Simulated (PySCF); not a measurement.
**One shape, several levels: CH4S (methanethiol)**

Aim: a comparison of 6 runs (B3LYP/STO-3G, PBE0/STO-3G, UPBE0/STO-3G, r2SCAN/STO-3G, CCSD(T)/STO-3G, FCI/STO-3G) of CH4S (methanethiol). Input form: a Python script.

The results are computed with PySCF 2.14.0.

2 further runs of the same task are left out: 2 set aside as unsound or not needed.

**Experimental background.**

The best-established values are the rotational constants of the main isotopologue, CH₃³²SH, from a global fit to the torsional states vₜ = 0, 1 and 2: A = 3.4279249 ± 0.0000017, B = 0.4320294 ± 0.0000032 and C = 0.4132203 ± 0.0000021 cm⁻¹ [1]. The work includes millimetre and submillimetre spectra of the gas, taken at room temperature and 20–40 µbar [1]. The constants belong to the rho-axis system, so calculated principal-axis values of A and B must be transformed before comparison; C is unaffected by that rotation.

The same fit gives the threefold term of the methyl torsional barrier as V₃ = 441.69136 ± 0.00024 cm⁻¹, and an earlier fit printed beside it is lower by about 0.25 cm⁻¹ [1]. A compiled value is 443.029 ± 0.07 cm⁻¹ [2]. These differences exceed the fitting errors, perhaps because V₃ depends on the other terms in the torsional model.

Reference works give a first ionisation potential of 9.440 ± 0.005 eV [3], a proton affinity of 773.4 kJ/mol [6] and a total dipole moment of 1.52 D [7]. The standard enthalpy of formation of the gas is listed as −22.34 [4] and −22.3 kJ/mol [5], which agree within rounding. Relative to a static calculation, zero-point motion lowers the proton affinity by roughly 20 kJ/mol and normally leaves B and C slightly below their equilibrium values.

The compiled bond lengths are old microwave results: C–S 1.8170 ± 0.0002 Å and S–H 1.3298 ± 0.004 Å [9]. The narrow C–S uncertainty does not cover the difference between effective and equilibrium structures. The C–H length of 1.1045 ± 0.002 Å [9] is doubtful, being longer than is usual for a methyl C–H bond. Also doubtful for the free molecule is the methyl proton shift of 2.00 ppm [8], since such shifts are commonly tabulated for solutions.

Sources

[1] "Rotational spectroscopy of methyl mercaptan CH$_3$$^{32}$SH at millimeter and submillimeter wavelengths" (2019, arXiv:1908.07790)
[2] a printed reference work, on internal rotation barriers of small gas-phase molecules
[3] a printed reference work, on ionization potentials of molecular species
[4] a printed reference work, on thermodynamic data of sulfur compounds
[5] a printed reference work, on standard thermodynamic properties of carbon compounds
[6] a printed reference work, on gas-phase proton affinities of small molecules
[7] a printed reference work, on selected electric dipole moments of small molecules
[8] a printed reference work, on organic acidities, proton shifts and infrared bands
[9] a printed reference work, on bond lengths and angles of small carbon compounds

This is context; the session makes no direct comparison.

**1. Starting point**

The species is CH4S (6 atoms), meant as a singlet with charge 0. SMILES: `CS`. One bond was lengthened or shortened from a relaxed shape.

Bond lengths: C1–S2 1.806 Å, C1–H3 1.089 Å, C1–H4 1.090 Å, C1–H5 1.089 Å, S2–H6 1.610 Å. Angles: C1–S2–H6 97.1°, S2–C1–H3 111.5°, S2–C1–H4 106.2°, S2–C1–H5 111.5°, H3–C1–H4 108.6°, H3–C1–H5 110.3°, H4–C1–H5 108.6°.

**2. A single-point energy at B3LYP/STO-3G (run 1)**

job.py

```python
from pyscf import gto, dft

mol = gto.Mole()
mol.atom = [
    ('C', (-0.118479, -0.549523, -0.370264)),
    ('S', (0.591251, -0.225063, 1.258566)),
    ('H', (-1.157369, -0.226653, -0.425164)),
    ('H', (-0.083189, -1.630363, -0.507074)),
    ('H', (0.465291, -0.080493, -1.161324)),
    ('H', (0.433740, 1.377050, 1.229490)),
]
mol.basis = 'sto-3g'
mol.max_memory = 1860
mol.spin = 0
mol.verbose = 3
mol.build()

mf = dft.RKS(mol, xc='b3lyp')
mf.conv_tol = 1e-10
mf.grids.level = 5
mf.kernel()
if not mf.converged:
    mf = mf.newton().run(mf.mo_coeff, mf.mo_occ)

e_tot = mf.e_tot
print('Final energy', e_tot)
```

Started as:

```
$ OMP_NUM_THREADS=1 python job.py
```

The program printed:

```text
converged SCF energy = -433.782467646206
Final energy -433.78246764620553
```

Wall time 3.3 s (1 thread of AMD EPYC 7R13 (Zen 3), shared host); peak memory 0.19 GiB.

**3. A single-point energy at PBE0/STO-3G (run 2)**

job.py

```python
from pyscf import gto, dft

mol = gto.M(
    atom=[
    ('C', (-0.118479, -0.549523, -0.370264)),
    ('S', (0.591251, -0.225063, 1.258566)),
    ('H', (-1.157369, -0.226653, -0.425164)),
    ('H', (-0.083189, -1.630363, -0.507074)),
    ('H', (0.465291, -0.080493, -1.161324)),
    ('H', (0.433740, 1.377050, 1.229490)),
],
    spin=0,
    verbose=3,
    basis='sto-3g',
    max_memory=1860,
)

myscf = dft.RKS(mol, xc='pbe0')
myscf.conv_tol = 1e-10
myscf.grids.level = 5
myscf.kernel()
if not myscf.converged:
    myscf = myscf.newton().run(myscf.mo_coeff, myscf.mo_occ)

energy = myscf.e_tot
print('E(%s) = %.9f' % ('PBE0', energy))
```

Started as:

```
$ OMP_NUM_THREADS=1 python job.py
```

The program printed:

```text
converged SCF energy = -433.601535046598
E(PBE0) = -433.601535047
```

Run time: 2.8 s. Hardware: 1 thread of AMD EPYC 7R13 (Zen 3), shared host; peak memory 0.19 GiB.

Runs 3 to 4 aren't shown in full; the table further down has their settings and results.

**4. The energy at CCSD(T)/STO-3G (run 5)**

input.py

```python
from pyscf import gto, cc

mol = gto.Mole()
mol.atom = '''
C       -0.118479      -0.549523      -0.370264
S        0.591251      -0.225063       1.258566
H       -1.157369      -0.226653      -0.425164
H       -0.083189      -1.630363      -0.507074
H        0.465291      -0.080493      -1.161324
H        0.433740       1.377050       1.229490
'''
mol.basis = 'sto-3g'
mol.max_memory = 1860
mol.verbose = 3
mol.build()

mf = mol.RHF()
mf.conv_tol = 1e-10
mf.kernel()
if not mf.converged:
    mf = mf.newton().run(mf.mo_coeff, mf.mo_occ)

mycc = cc.CCSD(mf, frozen=6)
mycc.kernel()
e_t = mycc.ccsd_t()
energy = mycc.e_tot + e_t
print('E(%s) = %.9f' % ('CCSD(T)', energy))
```

Started as:

```
$ OMP_NUM_THREADS=1 python input.py
```

The program printed:

```text
converged SCF energy = -432.857843557336
E(CCSD) = -432.9811172339336  E_corr = -0.1232736765976034
CCSD(T) correction = -0.0004998482568136
E(CCSD(T)) = -432.981617082
```

Run time: 0.93 s. Hardware: 1 thread of AMD EPYC 7R13 (Zen 3), shared host; peak memory 0.11 GiB.

**5. The energy at FCI/STO-3G (run 6)**

input.py

```python
from pyscf import gto, scf, mcscf
from pyscf import fci

system = gto.M(
    atom='''
C       -0.118479      -0.549523      -0.370264
S        0.591251      -0.225063       1.258566
H       -1.157369      -0.226653      -0.425164
H       -0.083189      -1.630363      -0.507074
H        0.465291      -0.080493      -1.161324
H        0.433740       1.377050       1.229490
''',
    verbose=4,
    charge=0,
    basis='sto-3g',
    max_memory=1860,
)

mf = scf.RHF(system)
mf.conv_tol = 1e-10
mf.kernel()
if not mf.converged:
    mf = mf.newton().run(mf.mo_coeff, mf.mo_occ)

cas = mcscf.CASCI(mf, mf.mo_coeff.shape[-1] - 6, (system.nelec[0] - 6, system.nelec[1] - 6))  # full CI above the frozen core
cas.fcisolver = fci.direct_spin0.FCI(system)  # even spin states alone
cas.kernel()
print('<S^2> = %.4f' % cas.fcisolver.spin_square(cas.ci, cas.ncas, cas.nelecas)[0])
e_tot = cas.e_tot
print(f'total energy: {e_tot:.8f} hartree')
```

Started as:

```
$ OMP_NUM_THREADS=1 python input.py
```

The program printed:

```text
PySCF version 2.14.0

[... 56 lines left out ...]
converged SCF energy = -432.857843557336
[... 1 line left out ...]
******** <class 'pyscf.mcscf.casci.CASCI'> ********
CAS (7e+7e, 12o), ncore = 6, nvir = 0
natorb = False
canonicalization = True
sorting_mo_energy = False
******** <class 'pyscf.fci.direct_spin0.FCISolver'> ********
max. cycles = 100
conv_tol = 1e-10
davidson only = False
linear dependence = 1e-14
level shift = 0.001
max iter space = 12
nroots = 1
pspace_size = 400
spin = None
Density matrix diagonal elements [1.98775776 1.98776523 1.97363535 1.97675014 1.95205915 1.94567207
 1.99589012 0.07535317 0.03715831 0.02367237 0.02338826 0.02089805]
CASCI converged
CASCI E = -432.981856201477  E(CI) = -38.6272291527147  S^2 = 0.0000000
<S^2> = 0.0000
total energy: -432.98185620 hartree
```

Wall time 4.5 s (1 thread of AMD EPYC 7R13 (Zen 3), shared host); peak memory 0.24 GiB.

**6. The series**

```
run           level  follow instability  integration grid  energy (Eh)  dipole moment (D) of the reference  HOMO energy (eV)  LUMO energy (eV)  wall time
  1    B3LYP/STO-3G                   –                 5  -433.782468                                0.80             -3.09              4.16      3.3 s
  2     PBE0/STO-3G                   –                 5  -433.601535                                0.89             -3.31              4.53      2.8 s
  3    UPBE0/STO-3G                 yes                 5  -433.601535                                0.89             -3.31              4.53       10 s
  4   r2SCAN/STO-3G                   –                 5  -433.738074                                0.85             -2.07              3.46      4.5 s
  5  CCSD(T)/STO-3G                   –                 –  -432.981617                                0.86             -6.99              9.46     0.93 s
  6      FCI/STO-3G                   –                 –  -432.981856                                0.86             -6.99              9.46      4.5 s
```

**7. Summary of results**

```
                                          quantity          value
                               run 6: total energy  -432.98186 Eh
       run 6: dipole moment (Hartree–Fock density)         0.86 D
        run 6: HOMO energy (Hartree–Fock orbitals)       -6.99 eV
        run 6: LUMO energy (Hartree–Fock orbitals)        9.46 eV
      run 6: HOMO–LUMO gap (Hartree–Fock orbitals)       16.46 eV
run 6: correlation energy (6 core orbitals frozen)     -124.0 mEh
```

In words: Against full CI in this basis: CCSD(T) +0.2 mEh. Over runs 1, 2, 3, 4 the dipole moment (its size) runs from 0.80 D (B3LYP/STO-3G) to 0.89 D (PBE0/STO-3G). Over runs 1, 2, 3, 4 the HOMO–LUMO gap runs from 5.52 eV (r2SCAN/STO-3G) to 7.84 eV (PBE0/STO-3G). Totals of different functionals can't be ranked against each other. In runs 1, 2, 3, 4, 5, 6 the basis is minimal, so the values are rough. All runs together took 26 s, the longest 10 s.
